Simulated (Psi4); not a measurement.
# CO (SMILES [C-]#[O+]): CASSCF(8,7)/3-21G (sfX2C, nat orbs yes)

Aim: the energy change on altering one bond length of CO at CASSCF(8,7)/3-21G (sfX2C, nat orbs yes), from 2 runs. 

The results are computed with Psi4 1.11.

1 further run of the same task is left out (set aside as unsound or not needed).

**What is known from experiment.**

The most precise values are for electronically excited states of the gas, and each belongs to one isotopologue and one vibrational level. Term energies are counted from the lowest rovibrational level of $X\,^1\Sigma^+$.

For $^{13}\mathrm{C}^{17}\mathrm{O}$, Fourier-transform emission and vacuum-ultraviolet absorption spectra place the $v=0$ levels of $A\,^1\Pi$, $B\,^1\Sigma^+$ and $C\,^1\Sigma^+$ at $64757.7221 \pm 0.0010$, $86917.1236 \pm 0.0014$ and $91918.9416 \pm 0.0017\ \mathrm{cm^{-1}}$, the errors being one standard deviation of the fit only [3]. The absolute accuracy of the $B$ and $C$ energies is no better than $0.04\ \mathrm{cm^{-1}}$. The energy of $A\,^1\Pi$ between potential minima lies roughly $300\ \mathrm{cm^{-1}}$ above its $v=0$ term value, because the zero-point energy falls on excitation.

For $^{12}\mathrm{C}^{16}\mathrm{O}$, absorption and laser data give $A\,^1\Pi$ levels at $67675.9408 \pm 0.0006$ ($v=2$), $69088.368 \pm 0.018$ ($v=3$) and $70465.956 \pm 0.007\ \mathrm{cm^{-1}}$ ($v=4$) [6]. The successive spacings, $1412.43$ and $1377.59\ \mathrm{cm^{-1}}$, test an anharmonic potential curve rather than a harmonic frequency.

All these $A\,^1\Pi$ energies are deperturbed: the mixing with neighbouring states has been removed in a fit. They therefore compare with a calculation of the uncoupled state, not directly with observed lines. The mixing matters, since $I\,^1\Sigma^-$ ($v=3$) lies at $67696.79 \pm 0.03\ \mathrm{cm^{-1}}$ [6], only $21\ \mathrm{cm^{-1}}$ above $A\,^1\Pi$ ($v=2$).

The rotational constants of $^{13}\mathrm{C}^{17}\mathrm{O}$ include $1.493035 \pm 0.000018$ and $1.472586 \pm 0.000016\ \mathrm{cm^{-1}}$ for deperturbed $A\,^1\Pi$ with $v=0$ and $1$, and $1.8132349 \pm 0.0000093$ and $1.8095821 \pm 0.0000082\ \mathrm{cm^{-1}}$ for the $v=0$ levels of $B\,^1\Sigma^+$ and $C\,^1\Sigma^+$ [3]. They are to be compared with calculated $B_v$, using the masses of this isotopologue, and not with $B_e$.

For $d\,^3\Delta$ ($v=4$) in $^{12}\mathrm{C}^{16}\mathrm{O}$, absorption by gas at 900 K gives a spin-orbit constant of $-16.52 \pm 0.01\ \mathrm{cm^{-1}}$ and a spin-spin constant of $1.15 \pm 0.03\ \mathrm{cm^{-1}}$, from a fit that held the $A\,^1\Pi$ term energies and rotational constants at earlier values [1]. Both are effective parameters of that fit.

Higher up, laser photodissociation of $^{13}\mathrm{C}^{16}\mathrm{O}$ in a supersonic beam gives a band head at $107201.3 \pm 1.5\ \mathrm{cm^{-1}}$ for the $(5p\sigma)\,^1\Sigma^+$ state and an $R(0)$ line at $107291.4 \pm 1.5\ \mathrm{cm^{-1}}$ for $(5p\pi)\,^1\Pi$, both with $v'=0$ [5]. Neither is a vertical excitation energy.

The thermochemical values come from reference works and serve as general checks. At 298 K they are a formation enthalpy of $-110.54\ \mathrm{kJ/mol}$ [2], a combustion enthalpy of $-283.0\ \mathrm{kJ}$ per mole of CO [8] and a dissociation enthalpy of $256.9\ \mathrm{kcal/mol}$ [4], which is not a well depth. The standard entropy is $197.6\ \mathrm{J/(mol\,K)}$ [7].

The stretching band at $2090\ \mathrm{cm^{-1}}$ belongs to $\mathrm{C}^{18}\mathrm{O}$ formed in an electron-irradiated $^{13}\mathrm{C}^{18}\mathrm{O}{:}\mathrm{CS_2}$ ice at 7 K [9]. It is an anharmonic fundamental of a molecule in a solid, and so only an approximate guide to the free one.

Sources

[1] "VUV-synchrotron absorption studies of N$_2$ and CO at 900 K" (2015, arXiv:1501.03195)
[2] a printed reference work, on heat capacity and heats of formation for combustion
[3] "Fourier-transform spectroscopy of $^{13}$C$^{17}$O and deperturbation analysis of the A$^1\Pi$ ($\nu$ = 0 - 3) levels" (2022, arXiv:2204.11466)
[4] a printed reference work, on bond dissociation energies of gaseous molecules
[5] "Strong and selective isotope effect in the vacuum ultraviolet photodissociation branching ratios of carbon monoxide" (2019, doi:10.1038/s41467-019-11086-z)
[6] "Spectroscopy and perturbation analysis of the CO A$^1\Pi-$X$^1\Sigma^+$ (2,0), (3,0) and (4,0) bands" (2015, arXiv:1510.02509)
[7] a printed reference work, on thermochemical and physical properties of inorganic compounds
[8] a printed reference work, on standard thermochemical data of inorganic and organic substances
[9] "Ice origins of OCS and chemistry of CS2-bearing ice mantles" (2024, arXiv:2410.07736)

The runs below aren't set against these values.

## Step 1: The structure to begin with

CO: 2 atoms, total charge 0, spin state singlet. As SMILES, `[C-]#[O+]`. The coordinates come from a PBE0-D4/def2-TZVP relaxation.

Bond lengths: C1–O2 1.123 Å.

## Step 2: The energy at CASSCF(8,7)/3-21G (sfX2C, nat orbs yes)

input.json

```json
{
 "schema_name": "qcschema_input",
 "schema_version": 1,
 "molecule": {
  "schema_name": "qcschema_molecule",
  "schema_version": 2,
  "symbols": ["C", "O"],
  "geometry": [0.90687957, -0.29309652, 0.4671403, -0.90687957, 0.29309652, -0.4671403],
  "molecular_charge": 0,
  "molecular_multiplicity": 1,
  "fix_symmetry": "c1"
 },
 "driver": "energy",
 "model": {
  "method": "casscf",
  "basis": "3-21G"
 },
 "keywords": {
  "reference": "rhf",
  "scf_type": "pk",
  "restricted_docc": [3],
  "mcscf_type": "conv",
  "mcscf_algorithm": "ts",
  "mcscf_maxiter": 40,
  "active": [7],
  "nat_orbs": true,
  "mcscf_r_convergence": 0.0001,
  "mcscf_e_convergence": 1e-07,
  "relativistic": "x2c"
 }
}
```

Launch:

```
psi4 --qcschema input.json -n 1 --memory 1600MB
```

stdout:

```text
Psi4 1.11 release

Relativistic analytic gradients are not implemented yet, re-routing to finite differences.

   => Loading Basis Set <=

    Name: 3-21G
    Role: ORBITAL
    Keyword: BASIS

         ---------------------------------------------------------
                                   SCF
                              RHF Reference
                        1 Threads,   1525 MiB Core
         ---------------------------------------------------------

  ==> Geometry <==

    Molecular point group: c1
    Full point group: C_inf_v

    Geometry (in Bohr), charge = 0, multiplicity = 1:

       Center              X                  Y                   Z               Mass
    ------------   -----------------  -----------------  -----------------  -----------------
         C           -0.000000000000    -0.000000000000     1.212855892648    12.000000000000
         O            0.000000000000     0.000000000000    -0.909931128608    15.994914619570

  Running in c1 symmetry.

  Rotational constants: A = ************  B =      1.94849  C =      1.94849 [cm^-1]
  Rotational constants: A = ************  B =  58414.15000  C =  58414.15000 [MHz]
  Nuclear repulsion =   22.611783245024760

  Charge       = 0
  Multiplicity = 1
  Electrons    = 14
  Nalpha       = 7
  Nbeta        = 7

  ==> Algorithm <==

  SCF Algorithm Type is PK.
  DIIS enabled.
  MOM disabled.
  Fractional occupation disabled.
  Guess Type is SAD.
  Energy threshold   = 1.00e-08
  Density threshold  = 1.00e-08
  Integral threshold = 1.00e-12

  ==> Primary Basis <==

  Basis Set: 3-21G
    Blend: 3-21G
    Number of shells: 10
    Number of basis functions: 18
    Number of Cartesian functions: 18
    Spherical Harmonics?: false
    Max angular momentum: 1

   => Loading Basis Set <=

    Name: (3-21G AUX)
    Role: DECON
    Keyword: BASIS_RELATIVISTIC

  ==> Integral Setup <==

  Using in-core PK algorithm.
   Calculation information:
      Number of atoms:                   2
      Number of AO shells:              10
      Number of primitives:             18
      Number of atomic orbitals:        18
      Number of basis functions:        18

      Integral cutoff                 1.00e-12
      Number of threads:                 1

  Performing in-core PK
  Using 29412 doubles for integral storage.
  We computed 1539 shell quartets total.
  Whereas there are 1540 unique shell quartets.

  ==> DiskJK: Disk-Based J/K Matrices <==

    J tasked:                  Yes
    K tasked:                  Yes
    wK tasked:                  No
    Memory [MiB]:             1144
    Schwarz Cutoff:          1E-12

 OEINTS: Using relativistic (X2C) overlap, kinetic, and potential integrals.
         ------------------------------------------------------------
         Spin-Free X2C Integrals at the One-Electron Level (SFX2C-1e)
         ------------------------------------------------------------

  ==> X2C Options <==

    Computational Basis: 3-21G
    X2C Basis: (3-21G AUX)
    The X2C Hamiltonian will be computed in the X2C Basis

    Comparing only 18 out of 30 elements of H_Dirac

    The 1-norm of |H_X2C - H_Dirac| is: 4.320979556998

    WARNING: The X2C and Dirac Hamiltonians have substatially different eigenvalues!
             This is probably caused by the recontraction of the basis set.

  Minimum eigenvalue in the overlap matrix is 4.3685784640E-02.
  Reciprocal condition number of the overlap matrix is 1.4739153149E-02.
    Using symmetric orthogonalization.

  ==> Pre-Iterations <==

  SCF Guess: Superposition of Atomic Densities via on-the-fly atomic UHF (no occupation information).

   -------------------------
    Irrep   Nso     Nmo
   -------------------------
     A         18      18
   -------------------------
    Total      18      18
   -------------------------

  ==> Iterations <==

                        Total Energy        Delta E     RMS |[F,P]|

   @RHF iter SAD:  -111.38605785445660   -1.11386e+02   0.00000e+00
   @RHF iter   1:  -112.13043926728994   -7.44381e-01   1.25973e-02 DIIS/ADIIS
   @RHF iter   2:  -112.14004473794643   -9.60547e-03   1.02213e-02 DIIS/ADIIS
   @RHF iter   3:  -112.15137883543149   -1.13341e-02   1.15676e-03 DIIS/ADIIS
   @RHF iter   4:  -112.15158792775188   -2.09092e-04   1.33907e-04 DIIS/ADIIS
   @RHF iter   5:  -112.15159126483681   -3.33708e-06   4.68075e-05 DIIS
   @RHF iter   6:  -112.15159161993795   -3.55101e-07   9.64948e-06 DIIS
   @RHF iter   7:  -112.15159164442910   -2.44912e-08   8.48982e-07 DIIS
   @RHF iter   8:  -112.15159164462037   -1.91264e-10   5.41364e-08 DIIS
   @RHF iter   9:  -112.15159164462079   -4.26326e-13   5.35551e-09 DIIS
  Energy and wave function converged.

  ==> Post-Iterations <==

    Orbital Energies [Eh]
    ---------------------

    Doubly Occupied:

       1A    -20.595965     2A    -11.320963     3A     -1.553382
       4A     -0.786473     5A     -0.637059     6A     -0.637059
       7A     -0.542885

    Virtual:

       8A      0.164308     9A      0.164308    10A      0.492604
      11A      0.926173    12A      0.926173    13A      1.097878
      14A      1.357316    15A      1.780128    16A      1.797784
      17A      1.797784    18A      3.314750

    Final Occupation by Irrep:
              A
    DOCC [     7 ]
    NA   [     7 ]
    NB   [     7 ]

  @RHF Final Energy:  -112.15159164462079

   => Energetics <=

    Nuclear Repulsion Energy =             22.6117832450247604
    One-Electron Energy =                -197.3791758352657837
    Two-Electron Energy =                  62.6158009456202436
    Total Energy =                       -112.1515916446207939

Computation Completed

Properties will be evaluated at   0.000000,   0.000000,   0.000000 [a0]

Properties computed using the SCF density matrix

 Multipole Moments:

 ------------------------------------------------------------------------------------
     Multipole            Electronic (a.u.)      Nuclear  (a.u.)        Total (a.u.)
 ------------------------------------------------------------------------------------

 L = 1.  Multiply by 2.5417464519 to convert [e a0] to [Debye]
 Dipole X            :         -0.0000000            0.0000000           -0.0000000
 Dipole Y            :          0.0000000            0.0000000            0.0000000
 Dipole Z            :          0.1492195           -0.0023137            0.1469058
 Magnitude           :                                                    0.1469058

 ------------------------------------------------------------------------------------

	total time  =          1 seconds =       0.02 minutes
 MINTS: Wrapper to libmints.

   Calculation information:
      Number of threads:                 1
      Number of atoms:                   2
      Number of AO shells:              10
      Number of SO shells:              10
      Number of primitives:             18
      Number of atomic orbitals:        18
      Number of basis functions:        18

      Number of irreps:                  1
      Integral cutoff                 1.00e-12
      Number of functions per irrep: [  18 ]

 OEINTS: Overlap, kinetic, potential, dipole, and quadrupole integrals
         stored in file 35.

      Computing two-electron integrals...done
      Computed 4349 non-zero two-electron integrals.
        Stored in file 33.

   => Loading Basis Set <=

    Name: (3-21G AUX)
    Role: DECON
    Keyword: BASIS_RELATIVISTIC

 MINTS: Wrapper to libmints.

   Calculation information:
      Number of threads:                 1
      Number of atoms:                   2
      Number of AO shells:              10
      Number of SO shells:              10
      Number of primitives:             18
      Number of atomic orbitals:        18
      Number of basis functions:        18

      Number of irreps:                  1
      Integral cutoff                 1.00e-12
      Number of functions per irrep: [  18 ]

 OEINTS: Overlap, kinetic, potential, dipole, and quadrupole integrals
         stored in file 35.

      Computing two-electron integrals...done
      Computed 4349 non-zero two-electron integrals.
        Stored in file 33.

         ---------------------------------------------------------
                Multi-Configurational Self-Consistent Field
                            (a 'D E T C I' module)

         ---------------------------------------------------------

   ==> Parameters <==

    EX LEVEL       =        8      H0 BLOCKSIZE  =     1000
    VAL EX LEVEL   =        0      H0 GUESS SIZE =     1000
    H0COUPLINGSIZE =        0      H0 COUPLING   =       NO
    MAXITER        =       12      NUM PRINT     =       20
    NUM ROOTS      =        1      ICORE         =        1
    PRINT LVL      =        1      FCI           =      YES
    R CONV         = 1.00e-07      MIXED         =      YES
    E CONV         = 1.00e-06      MIXED4        =      YES
    R4S            =       NO      REPL OTF      =       NO
    DIAG METHOD    =      SEM      FOLLOW ROOT   =        0
    PRECONDITIONER = DAVIDSON      UPDATE        = DAVIDSON
    S              =   0.0000      Ms0           =      YES
    GUESS VECTOR   =  H0BLOCK      OPENTYPE      =     NONE
    COLLAPSE SIZE  =        1      HD AVG        = EVANGELISTI
    MAX NUM VECS   =       13      REF SYM       =     AUTO
    IOPEN        =       NO

    EX ALLOW       =  1  1  1  1  1  1  1  1
    STATE AVERAGE  =  0(1.00)

   ==> CI Orbital and Space information <==

   ------------------------------------
               Space    Total     A
   ------------------------------------
                 Nso       18    18
                 Nmo       18    18
               Ndocc        7     7
               Nsocc        0     0
   ------------------------------------
               MCSCF Spaces
   ------------------------------------
         Frozen DOCC        0     0
     Restricted DOCC        3     3
              Active        7     7
     Restricted UOCC        8     8
         Frozen UOCC        0     0
   ------------------------------------

   ==> Setting up CI strings <==

    There are 35 alpha and 35 beta strings
    The CI space requires 1225 (1.22E+03) determinants and 1 blocks

   ==> Setting up MCSCF integrals <==

  Using in-core PK algorithm.
   Calculation information:
      Number of atoms:                   2
      Number of AO shells:              10
      Number of primitives:             18
      Number of atomic orbitals:        18
      Number of basis functions:        18

      Integral cutoff                 1.00e-12
      Number of threads:                 1

  Performing in-core PK
  Using 29412 doubles for integral storage.
  We computed 1539 shell quartets total.
  Whereas there are 1540 unique shell quartets.

  ==> DiskJK: Disk-Based J/K Matrices <==

    J tasked:                  Yes
    K tasked:                  Yes
    wK tasked:                  No
    Memory [MiB]:             1220
    Schwarz Cutoff:          1E-12

   ==> Starting MCSCF iterations <==

        Iter         Total Energy       Delta E   Orb RMS    CI RMS  NCI NORB
   @MCSCF  1:   -112.223382827760   -7.1791e-02  1.40e-02  6.45e-07    9    1  Initial CI
   @MCSCF  2:   -112.257546842686   -3.4164e-02  8.55e-03  9.29e-06    9    1  TS
   @MCSCF  3:   -112.277810999133   -2.0264e-02  4.72e-03  3.48e-06    9    1  TS
   @MCSCF  4:   -112.283035639614   -5.2246e-03  2.87e-03  2.04e-06    9    1  TS, DIIS
   @MCSCF  5:   -112.284033259245   -9.9762e-04  1.69e-03  2.75e-06    8    1  TS, DIIS
   @MCSCF  6:   -112.284318043414   -2.8478e-04  5.61e-04  6.80e-07    9    1  TS, DIIS
   @MCSCF  7:   -112.284331484075   -1.3441e-05  2.32e-04  3.10e-07    8    1  TS, DIIS
   @MCSCF  8:   -112.284335289877   -3.8058e-06  8.86e-05  2.19e-07    8    1  TS, DIIS
   @MCSCF  9:   -112.284336428277   -1.1384e-06  2.90e-05  7.86e-08    8    1  TS, DIIS
   @MCSCF 10:   -112.284336648526   -2.2025e-07  1.61e-05  2.05e-08    8    1  TS, DIIS
   @MCSCF 11:   -112.284336803389   -1.5486e-07  1.00e-05  7.42e-09    9    1  TS, DIIS
   @MCSCF 12:   -112.284336870286   -6.6897e-08  5.78e-06  3.74e-09    9    1  TS, DIIS

          @MCSCF has converged!

   @MCSCF Final Energy: -112.284336870286467

   Computing CI Natural Orbitals

   ==> Starting CI iterations <==

    H0 Block Eigenvalue = -112.28365930

    Simultaneous Expansion Method (Block Davidson Method)
    Using 1 initial trial vectors

     Iter   Root       Total Energy       Delta E      C RMS

   @CI  0:     0   -112.283659297755   -2.0879E+01   5.8986E-02
   @CI  1:     0   -112.284308210712   -6.4891E-04   1.0926E-02
   @CI  2:     0   -112.284334445230   -2.6235E-05   2.7460E-03
   @CI  3:     0   -112.284336584583   -2.1394E-06   8.9814E-04
   @CI  4:     0   -112.284336839485   -2.5490E-07   2.6985E-04
   @CI  5:     0   -112.284336867027   -2.7542E-08   8.9947E-05 c

   ==> Energetics <==

    SCF energy =         -112.151591644620794
    Total MCSCF energy = -112.284336870286467

   ==> MCSCF root 0 information <==

    MCSCF Root 0 energy =  -112.284336867026752

   Active Space Natural occupation numbers:

         A   1.987062         A   1.980800         A   1.953743
         A   1.953742         A   0.052806         A   0.052806
         A   0.019041

   The 20 most important determinants:

    *   1   -0.969431  (    0,    0)  4AX 5AX 6AX 7AX
    *   2    0.077244  (    1,    1)  4AX 5AX 6AX 8AX
    *   3    0.077242  (    6,    6)  4AX 5AX 7AX 9AX
    *   4    0.050077  (    0,    9)  4AX 5AX 6AA 7AA 8AB 9AB
    *   5    0.050077  (    9,    0)  4AX 5AX 6AB 7AB 8AA 9AA
    *   6    0.047227  (    8,    8)  5AX 6AX 7AX 9AX
    *   7    0.047225  (    4,    4)  5AX 6AX 7AX 8AX
    *   8    0.045597  (    1,    6)  4AX 5AX 6AA 7AB 8AA 9AB
    *   9    0.045597  (    6,    1)  4AX 5AX 6AB 7AA 8AB 9AA
    *  10    0.044691  (   17,   17)  4AX 6AX 7AX 10AX
    *  11   -0.040279  (    1,    5)  4AX 5AX 6AX 8AA 9AB
    *  12   -0.040279  (    5,    1)  4AX 5AX 6AX 8AB 9AA
    *  13    0.040278  (    1,    2)  4AX 5AX 6AA 7AB 8AX
    *  14    0.040278  (    2,    1)  4AX 5AX 6AB 7AA 8AX
    *  15   -0.040278  (    5,    6)  4AX 5AX 6AA 7AB 9AX
    *  16   -0.040278  (    6,    5)  4AX 5AX 6AB 7AA 9AX
    *  17    0.040277  (    2,    6)  4AX 5AX 7AX 8AA 9AB
    *  18    0.040277  (    6,    2)  4AX 5AX 7AX 8AB 9AA
    *  19    0.036127  (    2,    2)  4AX 5AX 7AX 8AX
    *  20    0.036127  (    5,    5)  4AX 5AX 6AX 9AX

Properties will be evaluated at   0.000000,   0.000000,   0.000000 [a0]

Properties computed using the CASSCF density matrix

 Multipole Moments:

 ------------------------------------------------------------------------------------
     Multipole            Electronic (a.u.)      Nuclear  (a.u.)        Total (a.u.)
 ------------------------------------------------------------------------------------

 L = 1.  Multiply by 2.5417464519 to convert [e a0] to [Debye]
 Dipole X            :          0.0000000            0.0000000            0.0000000
 Dipole Y            :          0.0000000            0.0000000            0.0000000
 Dipole Z            :         -0.0851539           -0.0023137           -0.0874675
 Magnitude           :                                                    0.0874675

 ------------------------------------------------------------------------------------

    Psi4 run time: 0:00:07.02
```

The result, in JSON:

```text
{
 "driver": "energy",
 "model": {
  "method": "casscf",
  "basis": "3-21G"
 },
 "success": true,
 "return_result": -112.28433686702675,
 "properties": {
  "calcinfo_nbasis": 18,
  "calcinfo_nmo": 18,
  "calcinfo_nalpha": 7,
  "calcinfo_nbeta": 7,
  "calcinfo_natom": 2,
  "nuclear_repulsion_energy": 22.61178324502476,
  "return_energy": -112.28433686702675,
  "scf_one_electron_energy": -197.37917583526578,
  "scf_two_electron_energy": 62.615800945620244,
  "scf_dipole_moment": [-1.1688004305797511e-15, 5.8425475505926545e-15, 0.1469058095285808],
  "scf_total_energy": -112.1515916446208,
  "scf_iterations": 9
 }
}
```

It took 8.7 s on 1 thread of Intel Xeon Platinum 8259CL at 2.50GHz (Skylake/Cascade Lake), shared host; peak memory 0.21 GiB.

(Continued in part 2 of 2.)
